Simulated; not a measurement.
**C4H8: geometry at several levels**

Wanted for C4H8: geometry at several levels.

Method: the levels named in each step.

**1. The structure to begin with**

Bond lengths: C1–C2 1.322 Å, C2–C3 1.499 Å, C2–C4 1.499 Å, C1–H5 1.075 Å, C1–H6 1.079 Å, C3–H7 1.090 Å, C3–H8 1.087 Å, C3–H9 1.088 Å, C4–H10 1.087 Å, C4–H11 1.090 Å, C4–H12 1.092 Å. Angles (14 of 18 angles, heavy atoms first): C1–C2–C3 122.6°, C1–C2–C4 122.4°, C3–C2–C4 115.0°, C2–C1–H5 122.1°, C2–C1–H6 121.8°, C2–C3–H7 110.2°, C2–C3–H8 111.2°, C2–C3–H9 110.3°, C2–C4–H10 111.2°, C2–C4–H11 110.2°, C2–C4–H12 110.1°, H5–C1–H6 116.2°, H7–C3–H8 108.8°, H7–C3–H9 107.8°.

Coordinates:

```xyz
12

C     1.2575   -0.5472    0.3901
C     0.0911   -0.0393    0.0290
C    -1.2155   -0.6627    0.4171
C    -0.0210    1.2027   -0.8022
H     2.1900   -0.0932    0.1073
H     1.3263   -1.4427    0.9879
H    -1.8141    0.0447    0.9906
H    -1.0622   -1.5566    1.0156
H    -1.7830   -0.9350   -0.4700
H     0.9597    1.6013   -1.0475
H    -0.5545    0.9898   -1.7283
H    -0.5892    1.9640   -0.2640
```

**2. A rough first relaxation, PBE-D4/def2-SVP**

Contents of input.yaml:

```yaml
crystal:
  periodic: [false, false, false]
  atoms:
    - { symbol: C, position_ang: [1.25754, -0.54723, 0.39009] }
    - { symbol: C, position_ang: [0.0911, -0.03934, 0.02897] }
    - { symbol: C, position_ang: [-1.21552, -0.66267, 0.41709] }
    - { symbol: C, position_ang: [-0.021, 1.20275, -0.8022] }
    - { symbol: H, position_ang: [2.19002, -0.09316, 0.10727] }
    - { symbol: H, position_ang: [1.32632, -1.44269, 0.98788] }
    - { symbol: H, position_ang: [-1.81408, 0.04472, 0.99057] }
    - { symbol: H, position_ang: [-1.06216, -1.55659, 1.01565] }
    - { symbol: H, position_ang: [-1.78295, -0.93502, -0.47004] }
    - { symbol: H, position_ang: [0.95972, 1.60134, -1.04755] }
    - { symbol: H, position_ang: [-0.55451, 0.98983, -1.72826] }
    - { symbol: H, position_ang: [-0.5892, 1.96399, -0.264] }
basis:
  gaussian: { orbitals: def2-SVP }
hamiltonian:
  xc: pbe
  dispersion: d4
relax:
  f_tol: 0.03
  max_steps: 200
```

Started as:

```
> dft run input.yaml --threads 4 --pin off --max-ram 10240MiB --backend cpu --events-out ev --progress --plain --runs-dir out
```

The runs that follow: Relaxation, r2SCAN-D4/def2-TZVPP; Relaxation, B3LYP-D4/def2-TZVPP.

Before running it: what results should come out? Wanted: C1–C2 at B3LYP-D4/def2-TZVPP; C2–C3 at B3LYP-D4/def2-TZVPP; C2–C4 at B3LYP-D4/def2-TZVPP.

The runs gave:

| quantity | value |
| --- | --- |
| C1–C2 at B3LYP-D4/def2-TZVPP | 1.330 Å |
| C2–C3 at B3LYP-D4/def2-TZVPP | 1.502 Å |
| C2–C4 at B3LYP-D4/def2-TZVPP | 1.502 Å |

The C–C distance spreads over 0.002 Å, from B3LYP-D4/def2-TZVPP (shortest) to r2SCAN-D4/def2-TZVPP. Against the measured dipole moment of C4H8, 0.503 D (NIST CCCBDB Release 22 (SRD 101), experimental dipoles), the calculated 0.57 D is off by +12.3 %. That is B3LYP-D4/def2-TZVPP.

**Sources of the measured values.**

Isobutene, C₄H₈: measured properties of the free molecule

Millimetre and submillimetre absorption spectroscopy of low-pressure gas at room temperature gives the rotational constants of the main isotopologue in its ground vibrational state: A = 9133.36452 ± 0.00012 MHz, B = 8381.87456 ± 0.00012 MHz and C = 4615.97690 ± 0.00011 MHz [1]. These constants include zero-point vibrational averaging, whose effect far exceeds the quoted uncertainties; constants computed from an equilibrium geometry would normally be slightly larger.

Gas-phase infrared spectroscopy, quoted from earlier work, places the A₁ fundamental ν₄ at 1661.1 cm⁻¹ [1]. For ν₁₉ (B₁) and ν₂₂ (B₂), the middle of three band features lies at 889.7 and 3086.0 cm⁻¹ respectively [1]. The B₁ and B₂ labels exchange if the molecular axes are chosen differently. All three are anharmonic fundamentals; for the C–H stretch ν₂₂, the harmonic frequency is higher by roughly 100 cm⁻¹ or more.

Two kinds of spectroscopy give the barrier to methyl internal rotation, both quoted from earlier work. Torsional vibrations in the gas phase lead to an effective barrier of 728 ± 3 cm⁻¹, or about 2.1 kcal/mol, while a microwave study gives 2.21 kcal/mol; the source regards the two as similar, and reports a higher barrier from the solid [1]. The gas-phase difference may come from the models used to extract the barrier. An old compiled value is 9.2 kJ/mol [7], close to the microwave result.

Compiled thermochemical data give an ideal-gas formation enthalpy of −17.9 kJ/mol at 298 K [2]. An older compilation has −3.343 kcal/mol [3], less negative than the modern value of about −4.0 kcal/mol. The compiled enthalpy of combustion to liquid water, −647.2 kcal/mol [8], is also old, and about 2 kcal/mol too large in magnitude.

Other compiled values are a first ionisation energy of 9.23 eV [4], a dipole moment of 0.5 debye [5] and, from proton NMR, a shift of 4.6 ppm for the olefinic =CH₂ protons [6]. They serve as general checks rather than fine tests.

Sources

[1] "Millimetre and submillimetre spectroscopy of isobutene and its detection in the molecular cloud G+0.693" (2023, arXiv:2309.17236)
[2] a printed reference work, on hydrocarbon photochemistry in outer planet atmospheres
[3] a printed reference work, on heats and free energies of formation of compounds
[4] a printed reference work, on ionisation energies of atoms and small molecules
[5] a printed reference work, on calculated versus experimental dipole moments of hydrocarbons
[6] a printed reference work, on proton NMR chemical shifts of organic compounds
[7] a printed reference work, on rotational constants, vibrational frequencies and rotation barriers of molecules
[8] a printed reference work, on heats of combustion of organic compounds

From NIST CCCBDB Release 22 (SRD 101), experimental dipoles, for the gas of C4H8: dipole moment 0.503 D.

Cost: 3 timed runs behind this (inputs of 12 atoms) took 4.1 to 17 s of wall time each, on 4 threads of Arm Neoverse V2. Of these: B3LYP-D4/def2-TZVPP relaxation, 16 s; r2SCAN-D4/def2-TZVPP relaxation, 17 s. This isn't a like-for-like benchmark. The hosts were shared with other jobs. The program was a development build.
